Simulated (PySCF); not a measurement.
**S2 (SMILES S=S) at U-revPBE/cc-pVTZ**

Aim: the vertical ionisation energy of S2 at U-revPBE/cc-pVTZ, from 2 runs. The job is set up through a Python script.

Program for the calculation: PySCF 2.14.0.

10 further runs of the same task are left out: 1 that didn't finish, 9 set aside as unsound or not needed. Runs told in other sessions of the task aren't counted.

**Experimental background.**

Reference works put the equilibrium bond length of gaseous S₂ at 1.889 Å [7] and, rounded, 1.89 Å [8]. The harmonic stretching constant is 725.68 cm⁻¹ for ³²S₂ [7], with 725.6 cm⁻¹ also tabulated [8]; both are harmonic constants, not observed fundamentals. For dissociation into two sulfur atoms, compilations give 102.6 kcal/mol at 298 K [4], a figure that recurs as the S–S bond energy [5], and a D₀ of 4.38 eV [6]. D₀ is counted from the lowest vibrational level to ground-state atoms. A well depth calculated without spin-orbit coupling should therefore exceed it by about 0.09 eV, half from zero-point energy and half from the spin-orbit splitting of the atoms. The compiled enthalpy of formation of the gas is 30.80 ± 0.2 kcal/mol at 0 K [1] and 31.02 kcal/mol at 298.15 K, the latter relative to rhombic sulfur [2]; a third table has 129.03 kJ/mol [3], which falls between them. These enthalpies involve the solid element as well as the molecule, so the dissociation energy is the more direct comparison for a molecular calculation.

The first ionisation energy is compiled as 9.36 eV [9] and 9.4 eV [8], while a photoelectron value of 9.38 eV is quoted from earlier work [10]. The compiled electron affinity is 1.66 eV [11]. Double ionisation was measured by electron-ion coincidence spectroscopy on an effusive vapour from heated HgS, with ion selection used to exclude mercury contamination [10]. Spectra taken at photon energies of 40.81 and 90 eV were very similar and place vertical double ionisation at 27.3 ± 0.8 eV, leading to the ¹Σg⁺ state formed by removing the two outermost πg electrons [10]. By comparison with calculations, the next two dication states were assigned as 1 ³Σu⁺, a weak shoulder with an energy of 28.8 ± 0.8 eV, and 1 ³Δu, a stronger peak near 30.0 ± 0.8 eV [10]. In the charge-separated channel, which yields S⁺ + S⁺, the most prominent feature lies at 30.9 ± 0.8 eV and was identified as 1 ³Πg [10]. The error ranges of neighbouring dication states overlap.

Sources

[1] a printed reference work, on enthalpies of formation of small gas molecules
[2] a printed reference work, on heats and free energies of formation of compounds
[3] a printed reference work, on thermochemical and exergy tables of inorganic chemicals
[4] a printed reference work, on bond dissociation energies of gaseous molecules
[5] a printed reference work, on lone pairs, electronegativity and diatomic bond energies
[6] a printed reference work, on spectroscopic constants of diatomic molecules
[7] a printed reference work, on spectroscopic constants of diatomic molecules
[8] a printed reference work, on atomic polarizabilities and spectroscopic constants of diatomic molecules
[9] a printed reference work, on ionic radii, ionisation potentials and electron affinities
[10] "An experimental and theoretical characterization of the electronic structure of doubly ionised disulfur" (2022, doi:10.1038/s41598-022-16327-8)
[11] a printed reference work, on molecular dipole moments, polarizabilities and electron affinities

The runs below aren't set against these values.

**1. The structure to begin with**

The species is S2 (2 atoms), meant as a triplet with charge 0. As SMILES, `S=S`. Geometry: the measured bond length.

Bond lengths: S1–S2 1.889 Å.

**2. The energy at U-revPBE/cc-pVTZ**

run.py reads:

```python
from pyscf import gto, dft

mol = gto.Mole()
mol.atom = '''
S    0.000000   0.000000   0.000000
S    0.000000   0.000000   1.889200
'''
mol.verbose = 4
mol.max_memory = 1860
mol.spin = 2
mol.basis = 'cc-pvtz'
mol.build()

ks = dft.UKS(mol, xc='revpbe')
ks.conv_tol = 1e-10
ks.grids.level = 5
ks.kernel()
if not ks.converged:
    ks = ks.newton().run(ks.mo_coeff, ks.mo_occ)

e_final = ks.e_tot
print(f'total energy: {e_final:.8f} hartree')
```

On the command line:

```sh
$ OMP_NUM_THREADS=1 python run.py
```

The program printed:

```text
PySCF version 2.14.0

[INPUT] num. atoms = 2
[INPUT] num. electrons = 32
[INPUT] charge = 0
[INPUT] spin (= nelec alpha-beta = 2S) = 2
[INPUT] symmetry False subgroup None
[INPUT] Mole.unit = angstrom
[INPUT] Symbol           X                Y                Z      unit          X                Y                Z       unit  Magmom
[INPUT]  1 S      0.000000000000   0.000000000000   0.000000000000 AA    0.000000000000   0.000000000000   0.000000000000 Bohr   0.0
[INPUT]  2 S      0.000000000000   0.000000000000   1.889200000000 AA    0.000000000000   0.000000000000   3.570070594528 Bohr   0.0

nuclear repulsion = 71.7072655068389
number of shells = 18
number of NR pGTOs = 118
number of NR cGTOs = 68
basis = cc-pvtz
ecp = {}

******** <class 'pyscf.dft.uks.UKS'> ********
method = UKS
initial guess = minao
damping factor = 0
level_shift factor = 0
DIIS = <class 'pyscf.scf.diis.CDIIS'>
diis_start_cycle = 1
diis_space = 8
diis_damp = 0
SCF conv_tol = 1e-10
SCF conv_tol_grad = None
SCF max_cycles = 50
direct_scf = True
direct_scf_tol = 1e-13
number electrons alpha = 17  beta = 15
XC library pyscf.dft.libxc version 7.0.0
    S. Lehtola, C. Steigemann, M. J.T. Oliveira, and M. A.L. Marques.,  SoftwareX 7, 1–5 (2018)
XC functionals = revpbe
    Y. Zhang and W. Yang.,  Phys. Rev. Lett. 80, 890 (1998)
    J. P. Perdew, K. Burke, and M. Ernzerhof.,  Phys. Rev. Lett. 77, 3865 (1996)
    J. P. Perdew, K. Burke, and M. Ernzerhof.,  Phys. Rev. Lett. 78, 1396 (1997)
radial grids:
    Treutler-Ahlrichs [JCP 102, 346 (1995); DOI:10.1063/1.469408] (M4) radial grids

becke partition: Becke, JCP 88, 2547 (1988); DOI:10.1063/1.454033
pruning grids: <function nwchem_prune>
grids dens level: 5
symmetrized grids: False
atomic radii adjust function: <function treutler_atomic_radii_adjust>
small_rho_cutoff = 0
Set gradient conv threshold to 1e-05
tot grids = 86096
init E= -796.441080901827
[... the frontier-level lines of each cycle are left out ...]


cycle= 1 E= -796.2597040998  delta_E= 0.181  |g|= 0.0942  |ddm|= 1.07
cycle= 2 E= -796.260684517899  delta_E= -0.00098  |g|= 0.0746  |ddm|= 0.134
cycle= 3 E= -796.263936975915  delta_E= -0.00325  |g|= 0.0232  |ddm|= 0.0721
cycle= 4 E= -796.264246897308  delta_E= -0.00031  |g|= 0.0017  |ddm|= 0.016
cycle= 5 E= -796.264249308917  delta_E= -2.41e-06  |g|= 7.17e-05  |ddm|= 0.00217
cycle= 6 E= -796.264249314221  delta_E= -5.3e-09  |g|= 1.15e-05  |ddm|= 0.000122
cycle= 7 E= -796.264249314332  delta_E= -1.11e-10  |g|= 3.77e-06  |ddm|= 1.57e-05
cycle= 8 E= -796.26424931434  delta_E= -7.62e-12  |g|= 9.84e-07  |ddm|= 5.5e-06
Extra cycle  E= -796.26424931434  delta_E= -3.41e-13  |g|= 6.6e-07  |ddm|= 1.81e-06
converged SCF energy = -796.26424931434  <S^2> = 2.0049165  2S+1 = 3.0032758
total energy: -796.26424931 hartree
```

It took 6.9 s on 1 thread of Arm Neoverse V1, shared host; peak memory 0.32 GiB.

**3. The doublet cation, same level**

run.py reads:

```python
from pyscf import gto, dft

mol = gto.Mole()
mol.atom = '''
S        0.000000       0.000000       0.000000
S        0.000000       0.000000       1.889200
'''
mol.verbose = 4
mol.charge = 1
mol.basis = 'cc-pvtz'
mol.max_memory = 1860
mol.spin = 1
mol.build()

mf = dft.UKS(mol)
mf.xc = 'revpbe'
mf.conv_tol = 1e-10
mf.grids.level = 5
mf.kernel()
if not mf.converged:
    mf = mf.newton().run(mf.mo_coeff, mf.mo_occ)

e_final = mf.e_tot
print('Final energy', e_final)
```

On the command line:

```sh
$ OMP_NUM_THREADS=1 python run.py
```

The program printed:

```text
PySCF version 2.14.0

[INPUT] num. atoms = 2
[INPUT] num. electrons = 31
[INPUT] charge = 1
[INPUT] spin (= nelec alpha-beta = 2S) = 1
[INPUT] symmetry False subgroup None
[INPUT] Mole.unit = angstrom
[INPUT] Symbol           X                Y                Z      unit          X                Y                Z       unit  Magmom
[INPUT]  1 S      0.000000000000   0.000000000000   0.000000000000 AA    0.000000000000   0.000000000000   0.000000000000 Bohr   0.0
[INPUT]  2 S      0.000000000000   0.000000000000   1.889200000000 AA    0.000000000000   0.000000000000   3.570070594528 Bohr   0.0

nuclear repulsion = 71.7072655068389
number of shells = 18
number of NR pGTOs = 118
number of NR cGTOs = 68
basis = cc-pvtz
ecp = {}

******** <class 'pyscf.dft.uks.UKS'> ********
method = UKS
initial guess = minao
damping factor = 0
level_shift factor = 0
DIIS = <class 'pyscf.scf.diis.CDIIS'>
diis_start_cycle = 1
diis_space = 8
diis_damp = 0
SCF conv_tol = 1e-10
SCF conv_tol_grad = None
SCF max_cycles = 50
direct_scf = True
direct_scf_tol = 1e-13
number electrons alpha = 16  beta = 15
XC library pyscf.dft.libxc version 7.0.0
    S. Lehtola, C. Steigemann, M. J.T. Oliveira, and M. A.L. Marques.,  SoftwareX 7, 1–5 (2018)
XC functionals = revpbe
    Y. Zhang and W. Yang.,  Phys. Rev. Lett. 80, 890 (1998)
    J. P. Perdew, K. Burke, and M. Ernzerhof.,  Phys. Rev. Lett. 77, 3865 (1996)
    J. P. Perdew, K. Burke, and M. Ernzerhof.,  Phys. Rev. Lett. 78, 1396 (1997)
radial grids:
    Treutler-Ahlrichs [JCP 102, 346 (1995); DOI:10.1063/1.469408] (M4) radial grids

becke partition: Becke, JCP 88, 2547 (1988); DOI:10.1063/1.454033
pruning grids: <function nwchem_prune>
grids dens level: 5
symmetrized grids: False
atomic radii adjust function: <function treutler_atomic_radii_adjust>
small_rho_cutoff = 0
Set gradient conv threshold to 1e-05
tot grids = 86096
init E= -796.441080901827

[... the frontier-level lines of each cycle are left out ...]


cycle= 1 E= -795.900697246549  delta_E= 0.54  |g|= 0.177  |ddm|= 1.08
cycle= 2 E= -795.908998682352  delta_E= -0.0083  |g|= 0.133  |ddm|= 0.974
cycle= 3 E= -795.916311568957  delta_E= -0.00731  |g|= 0.0505  |ddm|= 0.925
cycle= 4 E= -795.917621989832  delta_E= -0.00131  |g|= 0.0252  |ddm|= 0.0211
cycle= 5 E= -795.918041294249  delta_E= -0.000419  |g|= 0.0101  |ddm|= 0.0155
cycle= 6 E= -795.918105568201  delta_E= -6.43e-05  |g|= 0.0038  |ddm|= 0.00673
cycle= 7 E= -795.918116563923  delta_E= -1.1e-05  |g|= 0.000114  |ddm|= 0.00318
cycle= 8 E= -795.918116574997  delta_E= -1.11e-08  |g|= 2.31e-05  |ddm|= 0.000145
cycle= 9 E= -795.918116575463  delta_E= -4.65e-10  |g|= 4.25e-06  |ddm|= 2.56e-05
cycle= 10 E= -795.918116575477  delta_E= -1.41e-11  |g|= 1.39e-06  |ddm|= 1.55e-05
Extra cycle  E= -795.918116575474  delta_E= 2.73e-12  |g|= 1.8e-06  |ddm|= 1.92e-05
converged SCF energy = -795.918116575474  <S^2> = 0.75293583  2S+1 = 2.0029337
Final energy -795.918116575474
```

Wall time 15 s (1 thread of Arm Neoverse V1, shared host); peak memory 0.32 GiB.

**4. What came out**

At U-revPBE/cc-pVTZ:

| quantity | value |
| --- | --- |
| triplet S2: total energy | -796.26425 Eh |
| triplet S2: dipole moment | 0.00 D |
| triplet S2: HOMO energy (highest over α and β) | -5.73 eV |
| triplet S2: LUMO energy (lowest over α and β) | -4.38 eV |
| triplet S2: ⟨S²⟩ | 2.005 |
| doublet cation: total energy | -795.91812 Eh |
| doublet cation: HOMO energy (highest over α and β) | -13.25 eV |
| doublet cation: LUMO energy (lowest over α and β) | -13.14 eV |
| doublet cation: ⟨S²⟩ | 0.753 |
| vertical ionisation energy (to the doublet cation) | 9.419 eV |

What this shows: The vertical ionisation energy comes to 9.42 eV (909 kJ/mol).
